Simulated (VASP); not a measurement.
# NaI (Fm-3m) in VASP: phonons with PBE

Aim: the phonons of NaI with PBE.

All numbers are computed with VASP 6.6.1; they aren't measurements. Logs are shortened: lines on timing, memory, paths and dates and some standing lists are left out, and cuts for length are marked.

**Experimental background.**

A printed reference work, monograph reports, for a bulk crystal of NaI: high-frequency dielectric constant 3.01.

The runs below are set against these values where they give the same quantity.

### 1 Starting point

Symmetry: Fm-3m, No. 225, cubic system. The conventional cell has a = 6.528 Å, b = 6.528 Å, c = 6.528 Å, α = 90.00°, β = 90.00°, γ = 90.00°. Around Na (site symmetry m-3m) lie 6 I at 3.26 Å. I (site symmetry m-3m) has 6 Na at 3.26 Å as nearest neighbours.

### 2 Phonons, PBE

INCAR

```
SYSTEM = NaI
ALGO = Normal
EDIFF = 1E-8
ENCUT = 520
GGA = PE
IBRION = 8
ISIF = 2
ISMEAR = 0
LASPH = .TRUE.
LCHARG = .FALSE.
LEPSILON = .TRUE.
LREAL = .FALSE.
LWAVE = .FALSE.
NELM = 60
NSW = 1
PREC = Accurate
SIGMA = 0.01
```

KPOINTS

```
k-points
0
G
  6 6 6
  0 0 0
```

POSCAR

```
NaI
1.0
   -3.2640846465      0.0000000000      3.2640846465
    0.0000000000      3.2640846465      3.2640846465
   -3.2640846465      3.2640846465      0.0000000000
Na I
1 1
Direct
    0.0000000000      0.0000000000      0.0000000000
    0.5000000000      0.5000000000      0.5000000000
```

Potentials or basis: VASP PAW PBE potentials, release 64 (Na_pv, I).

Command:

```sh
> cat potpaw_PBE.64/Na_pv/POTCAR potpaw_PBE.64/I/POTCAR > POTCAR
> mpirun -np 1 vasp_std > vasp.out
```

OUTCAR:

```text
SYSTEM = NaI
   EDIFF = 1E-8
   ENCUT = 520
   GGA = PE
   IBRION = 8
   ISIF = 2
   ISMEAR = 0
   LASPH = .TRUE.
   LEPSILON = .TRUE.
   LREAL = .FALSE.
   NELM = 60
   NSW = 1
   PREC = Accurate

 ion  position               nearest neighbor table
   1  0.000  0.000  0.000-
   2  0.500  0.500  0.500-

  LATTYP: Found a face centered cubic cell.
 ALAT       =     6.5281692930

  Lattice vectors:

 A1 = (  -3.2640846465,   0.0000000000,   3.2640846465)
 A2 = (   0.0000000000,   3.2640846465,   3.2640846465)
 A3 = (  -3.2640846465,   3.2640846465,   0.0000000000)

Analysis of symmetry for initial positions (statically):
=====================================================================
 Subroutine PRICEL returns:
 Original cell was already a primitive cell.

 Routine SETGRP: Setting up the symmetry group for a
 face centered cubic supercell.

 Subroutine GETGRP returns: Found 48 space group operations
 (whereof 48 operations were pure point group operations)
 out of a pool of 48 trial point group operations.

The static configuration has the point symmetry O_h .

Analysis of symmetry for dynamics (positions and initial velocities):
=====================================================================
 Subroutine PRICEL returns:
 Original cell was already a primitive cell.

 Routine SETGRP: Setting up the symmetry group for a
 face centered cubic supercell.

 Subroutine GETGRP returns: Found 48 space group operations
 (whereof 48 operations were pure point group operations)
 out of a pool of 48 trial point group operations.

The dynamic configuration has the point symmetry O_h .

 Subroutine INISYM returns: Found 48 space group operations
 (whereof 48 operations are pure point group operations),
 and found     1 'primitive' translations

[... 445 lines left out ...]
 -----------------------------------------------------------------------------
    -0.00351  0.00000  0.00000
     0.00000 -0.00299  0.00000
    -0.00000  0.00000 -0.00299

 MACROSCOPIC STATIC DIELECTRIC TENSOR (including local field effects in DFT)
 ------------------------------------------------------
           3.336397    -0.000000     0.000000
          -0.000000     3.336397    -0.000000
           0.000000     0.000000     3.336397
 ------------------------------------------------------

 PIEZOELECTRIC TENSOR (including local field effects)  for field in x, y, z        (e  Angst)
          XX          YY          ZZ          XY          YZ          ZX
  --------------------------------------------------------------------------------
  x     0.00000     0.00000     0.00000     0.00000     0.00000     0.00000
  y     0.00000     0.00000     0.00000     0.00000     0.00000     0.00000
  z     0.00000     0.00000     0.00000     0.00000     0.00000     0.00000

 PIEZOELECTRIC TENSOR (including local field effects)  for field in x, y, z        (C/m^2)
          XX          YY          ZZ          XY          YZ          ZX
  --------------------------------------------------------------------------------
  x     0.00000     0.00000     0.00000     0.00000     0.00000     0.00000
  y     0.00000     0.00000     0.00000     0.00000     0.00000     0.00000
  z     0.00000     0.00000     0.00000     0.00000     0.00000     0.00000

 BORN EFFECTIVE CHARGES (including local field effects) (in |e|, cummulative output)
 ---------------------------------------------------------------------------------
 ion    1
    1     1.21002    -0.00000     0.00000
    2     0.00000     1.21002     0.00000
    3     0.00000     0.00000     1.21002
 ion    2
    1    -1.21002     0.00000     0.00000
    2    -0.00000    -1.21002     0.00000
    3     0.00000     0.00000    -1.21002

 INTERNAL STRAIN TENSOR FOR ION    2 for displacements in x,y,z  (eV/Angst):
          X           Y           Z          XY          YZ          ZX
  --------------------------------------------------------------------------------
  x     0.00000     0.00000     0.00000     0.00000     0.00000     0.00000
  y     0.00000     0.00000     0.00000     0.00000     0.00000     0.00000
  z     0.00000     0.00000     0.00000     0.00000     0.00000     0.00000

 SECOND DERIVATIVES (NOT SYMMETRIZED)
 ------------------------------------
               1X          1Y          1Z          2X          2Y          2Z
  1X    -0.740716    0.000000    0.000000    0.740716    0.000000    0.000000
  1Y     0.000000   -0.740716    0.000000    0.000000    0.740716    0.000000
  1Z     0.000000    0.000000   -0.740716    0.000000    0.000000    0.740716
  2X     0.769926    0.000000    0.000000   -0.769926    0.000000    0.000000
  2Y     0.000000    0.769926    0.000000    0.000000   -0.769926    0.000000
  2Z     0.000000    0.000000    0.769926    0.000000    0.000000   -0.769926

 Eigenvectors and eigenvalues of the dynamical matrix
 ----------------------------------------------------

   1 f  =    3.059016 THz    19.220362 2PiTHz  102.037780 cm-1    12.651067 meV
             X         Y         Z           dx          dy          dz
      0.000000  0.000000  0.000000     0.000000    0.917334    0.000000
     -3.264085  3.264085  3.264085     0.000000   -0.398119    0.000000
[... 21 lines left out ...]
   6 f/i=    0.021603 THz     0.135737 2PiTHz    0.720606 cm-1     0.089344 meV
             X         Y         Z           dx          dy          dz
      0.000000  0.000000  0.000000     0.000000    0.000000   -0.398119
     -3.264085  3.264085  3.264085     0.000000    0.000000   -0.917334

--------------------------------------------------------------------------------------------------------

 MACROSCOPIC STATIC DIELECTRIC TENSOR IONIC CONTRIBUTION
 ------------------------------------------------------
           5.042232     0.000000     0.000000
           0.000000     5.042232    -0.000000
           0.000000    -0.000000     5.042232
 ------------------------------------------------------

 ELASTIC MODULI CONTR FROM IONIC RELAXATION (kBar)
 Direction    XX          YY          ZZ          XY          YZ          ZX
 --------------------------------------------------------------------------------
 XX           0.0000      0.0000      0.0000      0.0000      0.0000      0.0000
 YY           0.0000      0.0000      0.0000      0.0000      0.0000      0.0000
 ZZ           0.0000      0.0000      0.0000      0.0000      0.0000      0.0000
 XY           0.0000      0.0000      0.0000      0.0000      0.0000      0.0000
 YZ           0.0000      0.0000      0.0000      0.0000      0.0000      0.0000
 ZX           0.0000      0.0000      0.0000      0.0000      0.0000      0.0000
 --------------------------------------------------------------------------------

 PIEZOELECTRIC TENSOR IONIC CONTR  for field in x, y, z        (C/m^2)
          XX          YY          ZZ          XY          YZ          ZX
  --------------------------------------------------------------------------------
  x     0.00000     0.00000     0.00000     0.00000     0.00000     0.00000
  y     0.00000     0.00000     0.00000     0.00000     0.00000     0.00000
  z     0.00000     0.00000     0.00000     0.00000     0.00000     0.00000
```

stdout:

```text
POSCAR found type information on POSCAR NaI
 POSCAR found :  2 types and       2 ions
 scaLAPACK will be used
 LDA part: xc-table for (Slater+PW92), standard interpolation
 POSCAR, INCAR and KPOINTS ok, starting setup
 FFT: planning ... GRIDC
 FFT: planning ... GRID_SOFT
 FFT: planning ... GRID
 WAVECAR not read
 entering main loop
[... 23 lines left out ...]
  Direction:   3
 dielectric tensor                  component  3 :    -0.234     0.060     3.336
 Linear response DOF=           2
 Linear response progress:
 first order change of Fermi-energy   0.58075E-05
 force on displaced ion       1 direction 1 :  -0.741   0.000   0.000
 Born effective charge ion    1 direction 1 :   1.208   0.000   0.000
 Linear response progress:
 first order change of Fermi-energy  -0.10163E-03
 force on displaced ion       2 direction 1 :  -0.770   0.000   0.000
 Born effective charge ion    2 direction 1 :  -1.212   0.000   0.000
 Born effective charges drift removed
 Linear response finished
```

Wall time 5.3 min (1 thread of AMD EPYC 7R13 (Zen 3), shared host); peak memory 0.24 GiB.

What came out:

| Quantity | Value |
| --- | --- |
| Electronic dielectric tensor (diagonal) | 3.34 |
| Born charges (mean of the diagonal) | Na +1.21; I -1.21 e |
| Highest phonon frequency at Γ, LO-TO splitting left out | 102 cm⁻¹ |

Phonon frequencies in cm⁻¹ (negative: imaginary):
```csv
q point,frequencies
"(0.000, 0.000, 0.000)",-1 -1 -1 102 102 102
```

Electronic dielectric tensor:
```
3.34 0.00 0.00
0.00 3.34 0.00
0.00 0.00 3.34
```

Born effective charge tensors (e):
atom 1, Na
```
1.21 0.00 0.00
0.00 1.21 0.00
0.00 0.00 1.21
```
atom 2, I
```
-1.21  0.00  0.00
 0.00 -1.21  0.00
 0.00  0.00 -1.21
```

Spin-orbit coupling is left out, which matters for the levels of I.

### 3 How close it comes

Step 2. A measured high-frequency dielectric constant of NaI is 3.01 (a printed reference work, monograph); the calculated 3.34 misses it by +10.8 %.
